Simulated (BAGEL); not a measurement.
**CH3F (fluoromethane): NEVPT2(14,11)/6-31G(d) (density fitting with cc-pvqz-jkfit, spherical functions)**

Aim: the energy change on altering one bond length of CH3F (fluoromethane) at NEVPT2(14,11)/6-31G* (density fitting with cc-pvqz-jkfit, spherical functions), from 2 runs. 

Program for the calculation: BAGEL 1.2.2.

4 further runs of the same task are left out: 2 that didn't finish, 2 set aside as unsound or not needed. Runs told in other sessions of the task aren't counted.

**Experimental background.**

The species is fluoromethane, a symmetric top of C₃ᵥ symmetry, and most of the values are compiled ones from reference works. The compiled geometry has a C–F bond of 1.383 Å, a C–H bond of 1.100 Å and an H–C–H angle of 110.6° [6]; a rounded C–F length of 139 pm is also tabulated [10]. Hard X-ray diffraction on the fluid near and above its critical point gave a C–F distance of 1.416 ± 0.008 Å, independent of density [9]. This distance, called an equilibrium one in the source, comes from a Debye-equation fit with a separate displacement parameter [9]. It exceeds the compiled 1.383 Å by 0.033 Å, about four times its stated uncertainty, and is unusually long for this molecule, so it is a poor reference for the free-molecule geometry. The rotational constant B, perpendicular to the symmetry axis, is 25536.12 MHz [8]. An older microwave value of 0.851204 cm⁻¹ [7] is about 0.07% lower on conversion; the former is preferred because it matches the well-established ground-state constant.

The C–F stretch ν₃ of the isolated monomer lies at 1048.6 cm⁻¹ in the infrared [13]. An older compiled value puts the CH₃ deformation ν₂ at 1468 cm⁻¹ [14], but this figure is closer to the degenerate deformation ν₅, which lies slightly above ν₂, so the assignment is doubtful. The electric dipole moment is given as 6.19 × 10⁻³⁰ C m [1], 1.85 D [2] and 1.858 D [3], which agree to within 0.01 D. The mean static polarisability, from the dielectric constant, is 3.30 × 10⁻⁴⁰ C² m² J⁻¹ [1].

Photoelectron spectroscopy gives an adiabatic ionisation energy of 12.54 eV and a vertical one of 13.05 eV for the 2e orbital [4]; another compilation has 12.47 eV for the first ionisation energy [5]. The vertical value is the one to set beside a calculation at the fixed geometry of the neutral molecule. Core-level binding energies from X-ray photoelectron spectroscopy are 293.6 ± 0.2 eV for C 1s and 692.4 ± 0.2 eV for F 1s [11]. The proton affinity is 598.9 kJ/mol [12], and the C–F bond strength, for dissociation into CH₃ and F, is 460 kJ/mol [10]. Relative to a static calculation, anharmonicity lowers the C–F stretch by roughly 20–30 cm⁻¹, zero-point energy lowers the bond strength by roughly 25 kJ/mol, and the dielectric polarisability includes a positive vibrational part beyond the electronic one.

The compiled ¹H NMR shifts of the methyl protons are 4.26 ppm [18], 4.3 ppm [17] and 4.5 ppm [16], and the geminal ²J(H–H) coupling is −9.6 Hz [15]; these are suited only to coarse comparison.

Sources

[1] a printed reference work, on molecular polarisabilities and hyperpolarisabilities of small molecules
[2] a printed reference work, on gas-phase electric dipole moments of small molecules
[3] a printed reference work, on permittivity and dipole moments of gases
[4] a printed reference work, on ionization energies of small gas-phase molecules
[5] a printed reference work, on gas-phase proton affinities and ionisation energies
[6] a printed reference work, on calculated and experimental geometries of small molecules
[7] a printed reference work, on microwave rotational spectroscopy of symmetric top molecules
[8] a printed reference work, on rotational energy levels of symmetric rotor molecules
[9] "The structure of fluid trifluoromethane and methylfluoride" (2000, arXiv:cond-mat/0006157)
[10] a printed reference work, on naming, properties and preparation of alkyl halides
[11] a printed reference work, on core-level binding energies of small gas molecules
[12] a printed reference work, on gas-phase proton affinities of small molecules
[13] a printed reference work, on infrared predissociation spectroscopy of size-selected molecular clusters
[14] a printed reference work, on photoelectron spectra of fluoromethanes and halogenated ethane
[15] a printed reference work, on geminal proton coupling constants in NMR spectroscopy
[16] a printed reference work, on proton NMR chemical shifts of organic groups
[17] a printed reference work, on proton NMR shifts, units and azeotrope tables
[18] a printed reference work, on proton NMR chemical shifts and substituent effects

This is context; the session makes no direct comparison.

**1. The structure to begin with**

The species is CH3F (5 atoms), meant as a singlet with charge 0. SMILES: `CF`. The shape is that of a PBE0-D4/def2-TZVP optimisation.

Bond lengths: C1–F2 1.376 Å, C1–H3 1.092 Å, C1–H4 1.092 Å, C1–H5 1.092 Å. Angles: F2–C1–H3 109.1°, F2–C1–H4 109.1°, F2–C1–H5 109.1°, H3–C1–H4 109.9°, H3–C1–H5 109.9°, H4–C1–H5 109.9°.

**2. A single-point energy at NEVPT2(14,11)/6-31G(d) (density fitting with cc-pvqz-jkfit, spherical functions)**

The input, input.json:

```json
{ "bagel": [

{
  "title": "molecule",
  "basis": "6-31gs.json",
  "df_basis": "cc-pvqz-jkfit",
  "angstrom": true,
  "geometry": [
    { "atom": "C", "xyz": [   -0.050700,    0.032900,    0.007800 ] },
    { "atom": "F", "xyz": [    1.094100,   -0.710500,   -0.168600 ] },
    { "atom": "H", "xyz": [   -0.918700,   -0.626900,   -0.058000 ] },
    { "atom": "H", "xyz": [   -0.104800,    0.796000,   -0.772000 ] },
    { "atom": "H", "xyz": [   -0.019800,    0.508500,    0.990700 ] }
  ]
},
{
  "title": "hf"
},
{
  "title": "casscf",
  "nstate": 1,
  "nact": 11,
  "nclosed": 2,
  "maxiter": 200,
  "natocc": true
},
{
  "title": "nevpt2",
  "nstate": 1,
  "nact": 11,
  "nclosed": 2,
  "maxiter": 200,
  "natocc": true,
  "ncore": 2
},
{
  "title": "print",
  "file": "orbitals.molden",
  "orbitals": true
}

]}
```

The basis set 6-31G* is read from a file made from the Basis Set Exchange's data (not shown).

The run is started by

```console
$ BAGEL_NUM_THREADS=1 BAGEL input.json > input.out
```

What it wrote:

```text
* using 1 threads per process

  ===============================================================
  ===============================================================

  *** Geometry ***

  { "atom" : "C", "xyz" : [     -0.095809,      0.062172,      0.014740 ] },
  { "atom" : "F", "xyz" : [      2.067549,     -1.342650,     -0.318608 ] },
  { "atom" : "H", "xyz" : [     -1.736091,     -1.184669,     -0.109604 ] },
  { "atom" : "H", "xyz" : [     -0.198043,      1.504222,     -1.458869 ] },
  { "atom" : "H", "xyz" : [     -0.037417,      0.960926,      1.872152 ] },

  Number of auxiliary basis functions:      365

  Since a DF basis is specified, we compute 2- and 3-index integrals:
    o Being stored without compression. Storage requirement is 0.003 GB

  Number of basis functions:       34
  Number of electrons      :       18

    * METHOD: MOLECULE                             0.08

  *** RHF ***

  === Nuclear Repulsion ===
    37.4512500556

      * DIIS with orbital gradients will be used.

  === RHF iteration (6-31gs.json) ===
      0       -138.95138428          0.02983200           0.01
      1       -139.01004511          0.01639849           0.01
      2       -139.03211702          0.00239154           0.01
      3       -139.03267531          0.00038460           0.01
      4       -139.03269181          0.00010965           0.01
      5       -139.03269371          0.00002772           0.01
      6       -139.03269386          0.00000454           0.01
      7       -139.03269387          0.00000043           0.01
      8       -139.03269387          0.00000012           0.01
      9       -139.03269387          0.00000004           0.01
     10       -139.03269387          0.00000001           0.01
    * SCF iteration converged.

    * Permanent dipole moment:
           (    0.666038,    -0.432474,    -0.102631) a.u.

    * METHOD: HF                                   0.11

  ---------------------------
      CASSCF calculation
  ---------------------------

    * nstate   :      1
    * nclosed  :      2
    * nact     :     11
    * nvirt    :     21
  === CASSCF iteration (6-31gs.json) ===

    * Using the second-order algorithm

      0  0      -139.05735254     4.29e-03      2.12

      1  0      -139.11469265     4.51e-03      2.17

      2  0      -139.12609370     6.95e-04      2.18

      3  0      -139.12663933     2.38e-04      2.06

      4  0      -139.12666710     1.23e-04      2.07

      5  0      -139.12667331     7.21e-05      2.07

      6  0      -139.12667577     4.52e-05      2.08

      7  0      -139.12667684     2.91e-05      2.08

      8  0      -139.12667731     1.90e-05      2.08

      9  0      -139.12667752     1.25e-05      2.08

     10  0      -139.12667761     8.20e-06      2.08

     11  0      -139.12667765     5.38e-06      2.12

     12  0      -139.12667766     3.54e-06      2.11

     13  0      -139.12667767     2.32e-06      2.11

     14  0      -139.12667767     1.52e-06      2.11

     15  0      -139.12667767     9.99e-07      2.12

     16  0      -139.12667767     6.56e-07      2.12

     17  0      -139.12667767     4.30e-07      2.12

     18  0      -139.12667767     2.82e-07      2.12

     19  0      -139.12667767     1.85e-07      2.12

     20  0      -139.12667767     1.21e-07      2.12

     21  0      -139.12667767     7.96e-08      2.12

     22  0      -139.12667767     5.22e-08      2.12

     23  0      -139.12667767     3.42e-08      2.12

     24  0      -139.12667767     2.24e-08      2.12

     25  0      -139.12667767     1.47e-08      2.12

     26  0      -139.12667767     9.64e-09      2.11

    * Second-order optimization converged. *

     guess   0:   closed 1111111....          open ...........

  === FCI iteration ===

      0  0      -139.03129153     1.39e-03      0.13
      1  0      -139.11830840     4.83e-04      0.13
      2  0      -139.12588962     1.60e-04      0.13
      3  0      -139.12662026     4.50e-05      0.13
      4  0      -139.12667425     1.14e-05      0.13
      5  0      -139.12667741     3.17e-06      0.13
      6  0      -139.12667765     8.84e-07      0.13
      7  0      -139.12667767     2.18e-07      0.13
      8  0      -139.12667767     5.20e-08      0.13
      9  0      -139.12667767     1.36e-08      0.13
     10  0      -139.12667767     3.45e-09      0.13
     11  0      -139.12667767     9.05e-10      0.13
     12  0      -139.12667767     2.31e-10      0.13
     13  0 *    -139.12667767     6.69e-11      0.12

     * ci vector, state   0, <S^2> = -0.0000
       2222222....    -0.9773869042
       222222.2...     0.0921055976
       22222.2.2..     0.0641333431
       2222.22..2.     0.0640980645

    * METHOD: CASSCF                              59.01

    * freezing 2 orbitals

  === DF-NEVPT2 calculation ===

    * Third and fourth order RDM ( 1, 1) evaluation
      will be done with 2 passes
    * 3-index integral transformation done
    * assembly done

      NEVPT2 correlation energy:   -0.1941037073      0.08

          (+0)      0.0000000000
          (+0)'     0.0000000000
          (+1)      0.0000000000
          (+1)'     0.0000000000
          (+2)      0.0000000000
          (-1)      0.0000000000
          (-1)'    -0.0760906550
          (-2)     -0.1180130523

      NEVPT2 total energy:       -139.3207813817

    * METHOD: NEVPT2                             531.75

    * METHOD: PRINT                                0.00

  ===============================================================
```

Run time: 9.9 min. Hardware: 1 thread of Arm Neoverse V1, shared host; peak memory 8.5 GiB.

**3. The distorted shape at the same level**

The input, input.json:

```json
{ "bagel": [

{
  "title": "molecule",
  "basis": "6-31gs.json",
  "df_basis": "cc-pvqz-jkfit",
  "angstrom": true,
  "geometry": [
    { "atom": "C", "xyz": [      -0.034471,      -0.196017,       0.241726 ] },
    { "atom": "F", "xyz": [       1.110329,      -0.939417,       0.065326 ] },
    { "atom": "H", "xyz": [      -0.902471,      -0.855817,       0.175926 ] },
    { "atom": "H", "xyz": [      -0.104800,       0.796000,      -0.772000 ] },
    { "atom": "H", "xyz": [      -0.003571,       0.279583,       1.224626 ] }
  ]
},

{ "title": "hf" },

{ "title": "nevpt2", "nstate": 1, "nact": 11, "nclosed": 2, "maxiter": 200, "natocc": true, "ncore": 2 },

{ "title": "print", "file": "orbitals.molden", "orbitals": true }

]}
```

The basis set 6-31G* is read from a file made from the Basis Set Exchange's data (not shown).

The run is started by

```console
$ BAGEL_NUM_THREADS=1 BAGEL input.json > input.out
```

What it wrote:

```text
* using 1 threads per process

  ===============================================================
  ===============================================================

  *** Geometry ***

  { "atom" : "C", "xyz" : [     -0.065141,     -0.370418,      0.456796 ] },
  { "atom" : "F", "xyz" : [      2.098218,     -1.775241,      0.123448 ] },
  { "atom" : "H", "xyz" : [     -1.705423,     -1.617260,      0.332452 ] },
  { "atom" : "H", "xyz" : [     -0.198043,      1.504222,     -1.458869 ] },
  { "atom" : "H", "xyz" : [     -0.006748,      0.528335,      2.314208 ] },

  Number of auxiliary basis functions:      365

  Since a DF basis is specified, we compute 2- and 3-index integrals:
    o Being stored without compression. Storage requirement is 0.003 GB

  Number of basis functions:       34
  Number of electrons      :       18

    * METHOD: MOLECULE                             0.08

  *** RHF ***

  === Nuclear Repulsion ===
    36.4314376550

      * DIIS with orbital gradients will be used.

  === RHF iteration (6-31gs.json) ===
      0       -138.90316611          0.03038525           0.01
      1       -138.96302007          0.01738920           0.01
      2       -138.98793141          0.00248304           0.01
      3       -138.98860658          0.00047001           0.01
      4       -138.98863430          0.00015580           0.01
      5       -138.98863866          0.00003486           0.01
      6       -138.98863892          0.00000525           0.01
      7       -138.98863893          0.00000080           0.01
      8       -138.98863893          0.00000024           0.01
      9       -138.98863893          0.00000010           0.01
     10       -138.98863893          0.00000001           0.01
     11       -138.98863893          0.00000000           0.01
    * SCF iteration converged.

    * Permanent dipole moment:
           (    0.646729,    -0.312351,    -0.216141) a.u.

    * METHOD: HF                                   0.12

    * freezing 2 orbitals
  ---------------------------
      CASSCF calculation
  ---------------------------

    * nstate   :      1
    * nclosed  :      2
    * nact     :     11
    * nvirt    :     21
  === CASSCF iteration (6-31gs.json) ===

    * Using the second-order algorithm

      0  0      -139.02529743     5.63e-03      2.38

      1  0      -139.08173948     4.48e-03      2.42

      2  0      -139.09465677     7.79e-04      2.47

      3  0      -139.09522613     2.38e-04      2.41

      4  0      -139.09524780     1.01e-04      2.42

      5  0      -139.09525097     5.10e-05      2.43

      6  0      -139.09525196     2.87e-05      2.42

      7  0      -139.09525234     1.72e-05      2.41

      8  0      -139.09525248     1.05e-05      2.37

      9  0      -139.09525254     6.55e-06      2.36

     10  0      -139.09525257     4.09e-06      2.37

     11  0      -139.09525257     2.57e-06      2.37

     12  0      -139.09525258     1.61e-06      2.37

     13  0      -139.09525258     1.01e-06      2.37

     14  0      -139.09525258     6.34e-07      2.37

     15  0      -139.09525258     3.98e-07      2.37

     16  0      -139.09525258     2.50e-07      2.37

     17  0      -139.09525258     1.57e-07      2.37

     18  0      -139.09525258     9.88e-08      2.36

     19  0      -139.09525258     6.21e-08      2.36

     20  0      -139.09525258     3.90e-08      2.36

     21  0      -139.09525258     2.45e-08      2.38

     22  0      -139.09525258     1.54e-08      2.37

     23  0      -139.09525258     9.66e-09      2.37

    * Second-order optimization converged. *

     guess   0:   closed 1111111....          open ...........

  === FCI iteration ===

      0  0      -138.98675312     1.40e-03      0.13
      1  0      -139.08375035     5.34e-04      0.13
      2  0      -139.09401764     1.91e-04      0.13
      3  0      -139.09513750     5.93e-05      0.13
      4  0      -139.09524436     1.62e-05      0.13
      5  0      -139.09525194     4.52e-06      0.13
      6  0      -139.09525251     1.43e-06      0.13
      7  0      -139.09525257     4.26e-07      0.13
      8  0      -139.09525258     1.37e-07      0.13
      9  0      -139.09525258     4.72e-08      0.13
     10  0      -139.09525258     1.55e-08      0.13
     11  0      -139.09525258     4.72e-09      0.13
     12  0      -139.09525258     1.45e-09      0.13
     13  0      -139.09525258     4.14e-10      0.13
     14  0      -139.09525258     1.28e-10      0.13
     15  0 *    -139.09525258     3.86e-11      0.13

     * ci vector, state   0, <S^2> = -0.0000
       2222222....    -0.9692214455
       222222.2...     0.1442395489
       22222.2.2..     0.0853419169
       2222.22..2.     0.0643769981

  === DF-NEVPT2 calculation ===

    * Third and fourth order RDM ( 1, 1) evaluation
      will be done with 2 passes
    * 3-index integral transformation done
    * assembly done

      NEVPT2 correlation energy:   -0.1914439608      0.08

          (+0)      0.0000000000
          (+0)'     0.0000000000
          (+1)      0.0000000000
          (+1)'     0.0000000000
          (+2)      0.0000000000
          (-1)      0.0000000000
          (-1)'    -0.0770417621
          (-2)     -0.1144021987

      NEVPT2 total energy:       -139.2866965409

    * METHOD: NEVPT2                             611.24

    * METHOD: PRINT                                0.00

  ===============================================================
```

Run time: 10 min. Hardware: 1 thread of Arm Neoverse V1, shared host; peak memory 8.5 GiB.

**4. Outcome**

At NEVPT2(14,11)/6-31G* (density fitting with cc-pvqz-jkfit, spherical functions), 2 core orbitals frozen:

```
                                                         quantity          value
                                        first shape: total energy  -139.32078 Eh
                                    distorted shape: total energy  -139.28670 Eh
energy change with the C1–H4 bond stretched from 1.092 to 1.420 Å       0.927 eV
```

What this shows: With the C1–H4 bond stretched from 1.092 to 1.420 Å the energy rises by 0.93 eV (21.4 kcal/mol). The first shape isn't relaxed at this level, so the change isn't measured from a minimum.
